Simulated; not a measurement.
**CH2F2 (difluoromethane) at 6 levels**

We compute a comparison of 6 runs (HF/3-21G, HF/def2-SVP, B3LYP/6-31G*, B3LYP/6-31+G*, MP2/3-21G) of CH2F2 (difluoromethane). 

The calculation is run with an electronic-structure code.

5 further runs of the same task are left out: 1 for a known fault of the program, 2 that didn't finish, 2 set aside as unsound or not needed.

**What is known from experiment.**

Difluoromethane is a near-prolate asymmetric top, and its rotational constants are A = 1.639, B = 0.354 and C = 0.309 cm⁻¹ [4]. Compiled values of the gas-phase electric dipole moment are 1.97 D [8], 1.978 D [9] and 6.54 × 10⁻³⁰ C m [7]; the last is an older value and, once converted, slightly below the other two.

Three ground-state vibrational wavenumbers come from an older compilation: 1508 cm⁻¹ for the CH₂ deformation ν₂, 1079 cm⁻¹ for the C–F stretch ν₃ and 532 cm⁻¹ for the CF₂ deformation ν₄ [12]. The ν₃ value is unusual, since this fundamental is normally placed near 1110 cm⁻¹.

The standard enthalpy of formation of the gas is given as −452.2 kJ/mol [5] and −452.3 kJ/mol [6]. An older compiled value, −106.3 kcal/mol [2], is less negative by about 7 kJ/mol. The atomization enthalpy of 420.1 kcal/mol [2] probably rests on that older value and would then be slightly too low. A static calculation leaves out the zero-point energy, roughly 20 kcal/mol, and so gives a larger atomization energy than the measured enthalpy.

The first ionisation energy is 12.71 eV [10]. Dissociative photoionization to CHF₂⁺ and a hydrogen atom has a 0 K onset of 13.060 ± 0.015 eV [1]. The C 1s binding energy, from X-ray photoelectron spectroscopy of the gas, is 296.4 ± 0.2 eV [3].

In the vacuum-ultraviolet absorption spectrum, the first band is centred on 9.28 eV, a value quoted from earlier work that compared absorption with fluorescence [11]. The second band, recorded with synchrotron radiation on commercial gas at room temperature, is most intense at 10.285 eV, above its apparent onset; it is assigned to a Rydberg state with n = 3, whereas the first band is described as largely valence in character [11]. In a reanalysed earlier spectrum, a peak at 11.732 eV is assigned, with the help of a calculation, to the 3¹B₁ valence state, which accounts for some of the peaks in the third band but not for its whole range [11]. The most intense band of the spectrum, also from earlier data, is about 2 eV wide with a broad maximum near 15.7 eV; it overlaps the band before it and is held to contain both valence and Rydberg states, so the maximum is not the energy of a single transition [11].

Sources

[1] a printed reference work, on dissociative photoionization thermochemistry of fluorinated ethenes
[2] a printed reference work, on atomization energies and formation heats of organic molecules
[3] a printed reference work, on core-level binding energies of small gas molecules
[4] a printed reference work, on rotational constants, vibrational frequencies and rotation barriers of molecules
[5] a printed reference work, on standard thermodynamic properties of carbon compounds
[6] a printed reference work, on standard thermodynamic properties of chemical substances
[7] a printed reference work, on molecular polarisabilities and hyperpolarisabilities of small molecules
[8] a printed reference work, on gas-phase electric dipole moments of small molecules
[9] a printed reference work, on electric dipole moments of small molecules
[10] a printed reference work, on gas-phase proton affinities and ionisation energies
[11] "The valence and Rydberg states of difluoromethane: A combined experimental vacuum ultraviolet spectrum absorption and theoretical study by ab initio configuration interaction and density functional computations" (2023, arXiv:2307.13354)
[12] a printed reference work, on photoelectron spectra of fluoromethanes and halogenated ethane

This is context; the session makes no direct comparison.

## Step 1: The system as given

CH2F2: 5 atoms, total charge 0, spin state singlet. As SMILES, `FCF`. The shape is that of a PBE0-D4/def2-TZVP optimisation.

Bond lengths: F1–C2 1.351 Å, C2–F3 1.351 Å, C2–H4 1.093 Å, C2–H5 1.094 Å. Angles: F1–C2–F3 108.6°, F1–C2–H4 108.8°, F1–C2–H5 108.8°, F3–C2–H4 108.8°, F3–C2–H5 108.8°, H4–C2–H5 113.0°.

## Step 2: Energy and forces at HF/3-21G (run 1)

molecule.yaml reads:

```yaml
crystal:
  periodic: [false, false, false]
  atoms:
    - symbol: F
      position_ang: [-1.073300, 0.191200, 0.698300]
    - symbol: C
      position_ang: [0.010100, -0.016900, -0.082300]
    - symbol: F
      position_ang: [1.090500, -0.179200, 0.713200]
    - symbol: H
      position_ang: [-0.142700, -0.932900, -0.659500]
    - symbol: H
      position_ang: [0.165300, 0.864200, -0.711100]
basis:
  gaussian:
    orbitals: 3-21G.json
total_charge: 0
hamiltonian:
  xc: hf
accuracy: high
output: {forces: true, orbitals: {seedname: orbitals}}
```

The basis set 3-21G is read from a file made from the Basis Set Exchange's data (not shown).

Run with:

```sh
$ dft run molecule.yaml --threads 1 --pin off --max-ram 2610MiB --events-out events.jsonl --progress --plain --runs-dir runs
```

The log of the run:

```text
Warning: RAYON_NUM_THREADS=1 ignored (pool sized by the plan → 1); use --threads N
Functional definition: HF
  name "HF"
  exchange = exact_x
  correlation = 0
633 factors; integrals over basis functions are off by at most 1.4e-8 eV
mean field evaluation 1: about -6436.8398 eV, gradient 2.7e1 eV
mean field evaluation 2: about -6436.8349 eV, gradient 2.7e1 eV
mean field evaluation 4: about -6438.4101 eV, gradient 1.8e0 eV
mean field evaluation 8: about -6438.4228 eV, gradient 1.4e-1 eV
mean field evaluation 16: about -6438.4229 eV, gradient 2.9e-8 eV
mean field -6438.42287406 eV, -236.6076765018 hartree, gradient 2.9e-8 eV, S^2 0.000000; 0 other end points of the search recorded, 0 dependent functions left out
the calculation of the forces begins
reference -6438.42287406 eV, -236.6076765018 hartree; 13, 13 occupied and 18, 18 virtual orbitals, 633 factors
Total energy: -6438.42287406 eV, -236.6076765018 hartree
Atom 0 at    -1.073300     0.191200     0.698300 Å, force    -0.891904     0.168348     0.545997 eV/Å
Atom 1 at     0.010100    -0.016900    -0.082300 Å, force     0.004335    -0.041008    -1.533950 eV/Å
Atom 2 at     1.090500    -0.179200     0.713200 Å, force     0.889525    -0.136687     0.558434 eV/Å
Atom 3 at    -0.142700    -0.932900    -0.659500 Å, force     0.116783     0.691413     0.194179 eV/Å
Atom 4 at     0.165300     0.864200    -0.711100 Å, force    -0.118739    -0.682067     0.235340 eV/Å
Dipole moment:     0.000937    -0.014481    -0.497692 e Å
```

It took 0.22 s on 1 thread of Intel Xeon 6975P-C (Granite Rapids), shared host.

## Step 3: Energy and gradient at HF/def2-SVP (run 2)

job.yaml reads:

```yaml
basis:
  gaussian:
    orbitals: def2-SVP
crystal:
  periodic: [false, false, false]
  atoms:
    - {symbol: F, position_ang: [-1.073300, 0.191200, 0.698300]}
    - {symbol: C, position_ang: [0.010100, -0.016900, -0.082300]}
    - {symbol: F, position_ang: [1.090500, -0.179200, 0.713200]}
    - {symbol: H, position_ang: [-0.142700, -0.932900, -0.659500]}
    - {symbol: H, position_ang: [0.165300, 0.864200, -0.711100]}
total_charge: 0
hamiltonian:
  xc: hf
accuracy: high
output: {forces: true, orbitals: {seedname: orbitals}}
```

Run with:

```sh
$ dft run job.yaml --threads 1 --pin off --max-ram 2610MiB --events-out events.jsonl --progress --plain --runs-dir runs
```

The log of the run (excerpt; [...] marks lines left out):

```text
Warning: RAYON_NUM_THREADS=1 ignored (pool sized by the plan → 1); use --threads N
[... 2 set-up lines as earlier in the session ...]
[...]
1129 factors; integrals over basis functions are off by at most 3.3e-9 eV
[...]
mean field -6468.43694580 eV, -237.7106732943 hartree, gradient 1.6e-8 eV, S^2 0.000000; 0 other end points of the search recorded, 0 dependent functions left out
[...]
reference -6468.43694580 eV, -237.7106732943 hartree; 13, 13 occupied and 39, 39 virtual orbitals, 1129 factors
Total energy: -6468.43694580 eV, -237.7106732943 hartree
Atom 0 at    -1.073300     0.191200     0.698300 Å, force     0.859892    -0.163724    -0.561777 eV/Å
Atom 1 at     0.010100    -0.016900    -0.082300 Å, force    -0.000269     0.028540     0.845621 eV/Å
Atom 2 at     1.090500    -0.179200     0.713200 Å, force    -0.857923     0.130246    -0.573390 eV/Å
Atom 3 at    -0.142700    -0.932900    -0.659500 Å, force     0.042087     0.252635     0.136629 eV/Å
Atom 4 at     0.165300     0.864200    -0.711100 Å, force    -0.043788    -0.247698     0.152917 eV/Å
Dipole moment:     0.000888    -0.013729    -0.471956 e Å
```

Run time: 0.58 s. Hardware: 1 thread of Intel Xeon 6975P-C (Granite Rapids), shared host; peak memory 0.12 GiB.

Runs 3 to 5 aren't shown in full; the table further down has their settings and results.

## Step 4: Energy and gradient at MP2/3-21G (run 6)

input.yaml reads:

```yaml
crystal:
  periodic: [false, false, false]
  atoms:
    - symbol: F
      position_ang: [-1.073300, 0.191200, 0.698300]
    - symbol: C
      position_ang: [0.010100, -0.016900, -0.082300]
    - symbol: F
      position_ang: [1.090500, -0.179200, 0.713200]
    - symbol: H
      position_ang: [-0.142700, -0.932900, -0.659500]
    - symbol: H
      position_ang: [0.165300, 0.864200, -0.711100]
basis:
  gaussian: {orbitals: 3-21G.json}
correlation: {method: mp2, frozen_orbitals: {C: 1, F: 1, H: 0}}
accuracy: high
output: {forces: true, orbitals: {seedname: orbitals}}
```

The basis set 3-21G is read from a file made from the Basis Set Exchange's data (not shown).

Run with:

```sh
$ dft run input.yaml --threads 1 --pin off --max-ram 2610MiB --events-out events.jsonl --progress --plain --runs-dir runs
```

The log of the run (excerpt; [...] marks lines left out):

```text
Warning: RAYON_NUM_THREADS=1 ignored (pool sized by the plan → 1); use --threads N
[... 2 set-up lines as earlier in the session ...]
[...]
633 factors; integrals over basis functions are off by at most 1.4e-8 eV
[...]
mean field -6438.42287406 eV, -236.6076765018 hartree, gradient 2.9e-8 eV, S^2 0.000000; 0 other end points of the search recorded, 0 dependent functions left out
3 core orbitals not correlated: weight in the atoms' cores, before any rotation towards them, 1.000 or more for the frozen orbitals, at most 0.000 for the correlated occupied ones
reference -6438.42287406 eV, -236.6076765018 hartree; 10, 10 occupied and 18, 18 virtual orbitals, 633 factors
second order -8.75276233 eV of doubles, -0.00000000 eV of singles
[...]
Total energy: -6447.17563639 eV, -236.9293345846 hartree
Atom 0 at    -1.073300     0.191200     0.698300 Å, force    -1.934804     0.364184     1.141082 eV/Å
Atom 1 at     0.010100    -0.016900    -0.082300 Å, force     0.004916    -0.051007    -1.874669 eV/Å
Atom 2 at     1.090500    -0.179200     0.713200 Å, force     1.930118    -0.297499     1.167846 eV/Å
Atom 3 at    -0.142700    -0.932900    -0.659500 Å, force     0.036349     0.204569    -0.224108 eV/Å
Atom 4 at     0.165300     0.864200    -0.711100 Å, force    -0.036578    -0.220248    -0.210151 eV/Å
Dipole moment:     0.000771    -0.011982    -0.411581 e Å
```

Wall time 0.26 s (1 thread of Intel Xeon 6975P-C (Granite Rapids), shared host).

## Step 5: All runs side by side

```tsv
run	level	Cartesian functions	frozen core orbitals	energy (Eh)	dipole moment (D)	HOMO energy (eV)	LUMO energy (eV)	wall time
1	HF/3-21G	no	–	-236.607677	2.39	-14.18	7.39	0.22 s
2	HF/def2-SVP	no	–	-237.710673	2.27	-14.55	5.15	0.58 s
3	B3LYP/6-31G* (spherical functions)	no	–	-238.970178	1.69	-9.15	2.95	1.4 s
4	B3LYP/6-31G* (Cartesian functions)	yes	–	-238.972990	1.69	-9.16	2.94	1.4 s
5	B3LYP/6-31+G* (spherical functions)	no	–	-238.996581	2.05	-9.79	0.24	1.8 s
6	MP2/3-21G	no	3	-236.929335	1.98	-14.18	7.39	0.26 s
```

## Step 6: Outcome

| quantity | value |
| --- | --- |
| run 6: total energy | -236.92933 Eh |
| run 6: dipole moment (correlated density) | 1.98 D |
| run 6: HOMO energy (Hartree–Fock orbitals) | -14.18 eV |
| run 6: LUMO energy (Hartree–Fock orbitals) | 7.39 eV |
| run 6: HOMO–LUMO gap (Hartree–Fock orbitals) | 21.57 eV |
| run 6: correlation energy (3 core orbitals frozen) | -321.7 mEh |
| run 6: largest force on an atom | 2.276 eV/Å |

**Reading.** The dipole moment (its size) runs from 1.69 D (B3LYP/6-31G*) to 2.39 D (HF/3-21G). The two ends differ in method and basis. Over runs 1, 2, 3, 4, 5 the HOMO–LUMO gap runs from 10.03 eV (B3LYP/6-31+G*) to 21.57 eV (HF/3-21G). All runs together took 5.6 s, the longest 1.8 s.
